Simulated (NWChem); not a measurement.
**BF3 (boron trifluoride): B3LYP/6-31G(d) (spherical functions)**

Aim: the vertical electron affinity of BF3 (boron trifluoride) at B3LYP/6-31G* (spherical functions), from 2 runs. 

The calculation is run with NWChem 7.3.0.

8 further runs of the same task are left out: 4 that didn't finish, 4 set aside as unsound or not needed. Runs told in other sessions of the task aren't counted.

**What is known from experiment.**

Boron trifluoride is a planar molecule of $D_{3h}$ symmetry. A compiled B–F distance, obtained from electron diffraction and infrared data, is $1.313$ Å [8].

Compiled vibrational fundamentals for the isotopologue $^{10}$BF$_3$ are $888\ \mathrm{cm^{-1}}$ for $\nu_1$ ($A_1'$), $718\ \mathrm{cm^{-1}}$ for $\nu_2$ ($A_2''$), $1505\ \mathrm{cm^{-1}}$ for $\nu_3$ ($E'$) and $482\ \mathrm{cm^{-1}}$ for $\nu_4$ ($E'$) [6]. In absolute terms the boron mass matters most for $\nu_3$, which lies some $50\ \mathrm{cm^{-1}}$ lower in the more abundant $^{11}$BF$_3$, whereas $\nu_1$ leaves the boron atom at rest and is almost unaffected. Compared with a static calculation, vibrational averaging lengthens the bond by a few thousandths of an ångström, and anharmonicity places the fundamentals about 1–2 % below the harmonic wavenumbers.

The compiled enthalpy of formation of the gas from the elements is $-271.082\ \mathrm{kcal\,mol^{-1}}$ at 0 K [1] and $-1135.95 \pm 0.8\ \mathrm{kJ\,mol^{-1}}$ at 298.15 K [2]. The standard molar entropy of the gas at 298.15 K is given as $254.12\ \mathrm{J\,mol^{-1}\,K^{-1}}$ [5].

Compiled ionisation energies from ultraviolet photoelectron spectroscopy cover four bands. The first, assigned to $1a_2'$, has an adiabatic energy of $15.57 \pm 0.02$ eV and a vertical energy of $15.95 \pm 0.02$ eV [4]. In the same order, the values are $16.30 \pm 0.01$ and $16.67 \pm 0.01$ eV for $1e''$, $16.92 \pm 0.01$ and $17.14 \pm 0.01$ eV for $3e'$, and $18.98 \pm 0.01$ and $19.13 \pm 0.02$ eV for $1a_2''$ [4]. The assignment of the first three bands is disputed: another study gives them to $3e'$, $1a_2'$ and $1e''$, in that order [4]. The gap between adiabatic and vertical energies narrows from $0.38$ eV in the first band to $0.15$ eV in the last.

Vacuum-ultraviolet absorption was measured with synchrotron radiation on gas enriched in $^{10}$B, at pressures up to 101 kPa; the uncertainty of $\pm 0.25$ nm on each peak reflects the spectrometer resolution [3]. The absorption in this range is very weak. Peaks occur at $137.88$, $139.41$ and $140.76$ nm in one band, and at $154.56$, $157.37$ and $159.95$ nm in a second [3]. A third band has peaks at $193.97$, $195.59$, $197.04$, $198.62$, $200.16$, $201.70$ and $203.37$ nm, tentatively read as a vibrational series of a transition that changes the molecular symmetry [3]. Neighbouring peaks in this band are about $0.05$ eV apart; if the reading is right, they mark vibronic levels, and no single one gives the vertical excitation energy. At shorter wavelengths, earlier work quoted in the same paper found its longest-wavelength distinctive feature at 95 nm, with a peak cross section of 45 Mb [3].

The compiled average dipole polarizability of the ground state is $3.31 \times 10^{-24}\ \mathrm{cm^3}$ [7]. This is well above the usual electronic polarizability, about $2.4 \times 10^{-24}\ \mathrm{cm^3}$, and is unsuited to comparison with a purely electronic result.

Compiled nuclear magnetic resonance data give a $^{19}$F shift of $-131$ ppm relative to CFCl$_3$, a $^{11}$B shift of $10$ ppm relative to Et$_2$O·BF$_3$, and a one-bond $^{11}$B–$^{19}$F coupling of $15$ Hz [9].

Sources

[1] a printed reference work, on thermochemical data of barium, beryllium, bismuth, boron compounds
[2] a printed reference work, on standard thermochemical values of elements and compounds
[3] "High-resolution, vacuum-ultraviolet absorption spectrum of boron trifluoride" (2014, arXiv:1410.4737)
[4] a printed reference work, on ultraviolet photoelectron ionization energies of small molecules
[5] a printed reference work, on thermodynamic functions of common elements and compounds
[6] a printed reference work, on vibrational frequencies of planar XY3 molecules and ions
[7] a printed reference work, on average electric dipole polarizabilities of molecules
[8] a printed reference work, on gas-phase structures of small inorganic molecules
[9] a printed reference work, on NMR chemical shifts and coupling constants of heteronuclei

The runs below aren't set against these values.

### Step 1. The system as given

BF3: 4 atoms, total charge 0, spin state singlet. SMILES: `FB(F)F`. Geometry: relaxed at PBE0-D4/def2-TZVP.

Bond lengths: F1–B2 1.311 Å, B2–F3 1.311 Å, B2–F4 1.311 Å. Angles: F1–B2–F3 120.0°, F1–B2–F4 120.0°, F3–B2–F4 120.0°.

### Step 2. Energy and forces at B3LYP/6-31G(d) (spherical functions)

File bf3.nw:

```
start bf3
memory stack 880 mb heap 220 mb global 1100 mb
geometry units atomic noautosym nocenter noautoz
F    1.02776535   0.39824088   2.21906759
B    0.00003779   0.00000000   0.00001890
F   -0.50109868  -2.31209881  -0.73627509
F   -0.52672336   1.91385793  -1.48279250
end
basis spherical bse
* library 6-31G*
end
dft
xc b3lyp
grid xfine
convergence energy 1e-08
maxiter 100
mulliken
print low
end
task dft gradient
```

On the command line:

```sh
$ nwchem bf3.nw > bf3.out
```

Standard output:

```text
[...]
 d= 0,ls=0.0,diis     1   -324.4538187646 -4.36D+02  1.71D-02  8.81D-01     0.7
[...]
 d= 0,ls=0.0,diis     7   -324.5489920701 -6.64D-11  8.49D-08  9.59D-11     4.1
         Total DFT energy =     -324.548992070128
      One electron energy =     -672.198144679810
           Coulomb energy =      272.164005868364
    Exchange-Corr. energy =      -35.623999615979
 Nuclear repulsion energy =      111.109146357298
[...]
      Total Density - Mulliken Population Analysis
     ---------------------------------------------
    Atom       Charge   Shell Charges
 -----------   ------   -------------------------------------------------------
    1 F    9     9.24   2.00  0.93  3.34  0.98  1.98  0.01
    2 B    5     4.28   2.00  0.45  1.33  0.02  0.26  0.22
    3 F    9     9.24   2.00  0.93  3.34  0.98  1.98  0.01
    4 F    9     9.24   2.00  0.93  3.34  0.98  1.98  0.01
[...]
                         DFT ENERGY GRADIENTS
    atom               coordinates                        gradient
                 x          y          z           x          y          z
   1 F       1.027765   0.398241   2.219068   -0.003130  -0.001211  -0.006753
   2 B       0.000038   0.000000   0.000019    0.000012   0.000002   0.000008
   3 F      -0.501099  -2.312099  -0.736275    0.001520   0.007036   0.002235
   4 F      -0.526723   1.913858  -1.482793    0.001599  -0.005827   0.004509
 Task  times  cpu:        5.2s     wall:        5.2s
 Total times  cpu:        5.2s     wall:        5.2s
```

It took 6 s on 1 thread of Intel Xeon 6975P-C (Granite Rapids), shared host; peak memory 0.12 GiB.

### Step 3. The doublet anion: a single-point energy at UB3LYP/6-31G(d) (spherical functions)

File geom.nw:

```
start geom
title "BF3 B3LYP"
memory 2200 mb
charge -1
geometry units angstrom noautosym nocenter noautoz
 F      0.543870     0.210740     1.174280
 B      0.000020     0.000000     0.000010
 F     -0.265170    -1.223510    -0.389620
 F     -0.278730     1.012770    -0.784660
end
basis spherical bse
 * library 6-31G*
end
dft
 xc b3lyp
 mult 2
 grid xfine
 convergence energy 1e-08
 maxiter 100
 mulliken
 print low
end
task dft energy
```

On the command line:

```sh
$ nwchem geom.nw > geom.out
```

Standard output:

```text
[...]
 d= 0,ls=0.0,diis     1   -324.2625293525 -4.35D+02  1.01D-01  2.21D-01     1.0
[...]
 d= 0,ls=0.5,diis    15   -324.3953303226 -5.66D-09  3.22D-06  2.41D-09    13.4
[...]
         Total DFT energy =     -324.395330325532
      One electron energy =     -682.431557780630
           Coulomb energy =      282.953056062792
    Exchange-Corr. energy =      -36.025982926396
 Nuclear repulsion energy =      111.109154318702
[...]
      Total Density - Mulliken Population Analysis
     ---------------------------------------------
    Atom       Charge   Shell Charges
 -----------   ------   -------------------------------------------------------
    1 F    9     9.35   2.00  0.92  3.36  0.98  2.08  0.01
    2 B    5     4.94   2.00  0.38  1.53  0.04  0.81  0.19
    3 F    9     9.35   2.00  0.92  3.36  0.98  2.08  0.01
    4 F    9     9.35   2.00  0.92  3.36  0.98  2.08  0.01
[...]
      <S2> =      0.7515 (Exact =     0.7500)
[...]
```

Wall time 15 s (1 thread of Intel Xeon 6975P-C (Granite Rapids), shared host); peak memory 0.12 GiB.

### Step 4. What came out

At B3LYP/6-31G* (spherical functions):

| quantity | value |
| --- | --- |
| singlet BF3: total energy | -324.54899 Eh |
| singlet BF3: largest force on an atom | 0.388 eV/Å |
| doublet anion: total energy | -324.39533 Eh |
| doublet anion: ⟨S²⟩ | 0.751 |
| vertical electron affinity (to the doublet anion) | -4.181 eV |

What this shows: The anion lies 4.18 eV (403 kJ/mol) above the neutral: the electron isn't bound at this level, and such a value depends on the basis. Without diffuse functions anions come out too high. The largest force (singlet BF3) is 0.39 eV/Å: the shape isn't a stationary point for this species at this level. Mulliken charges (singlet BF3) run from -0.24 on F1 to +0.72 on B2; they depend strongly on the basis.
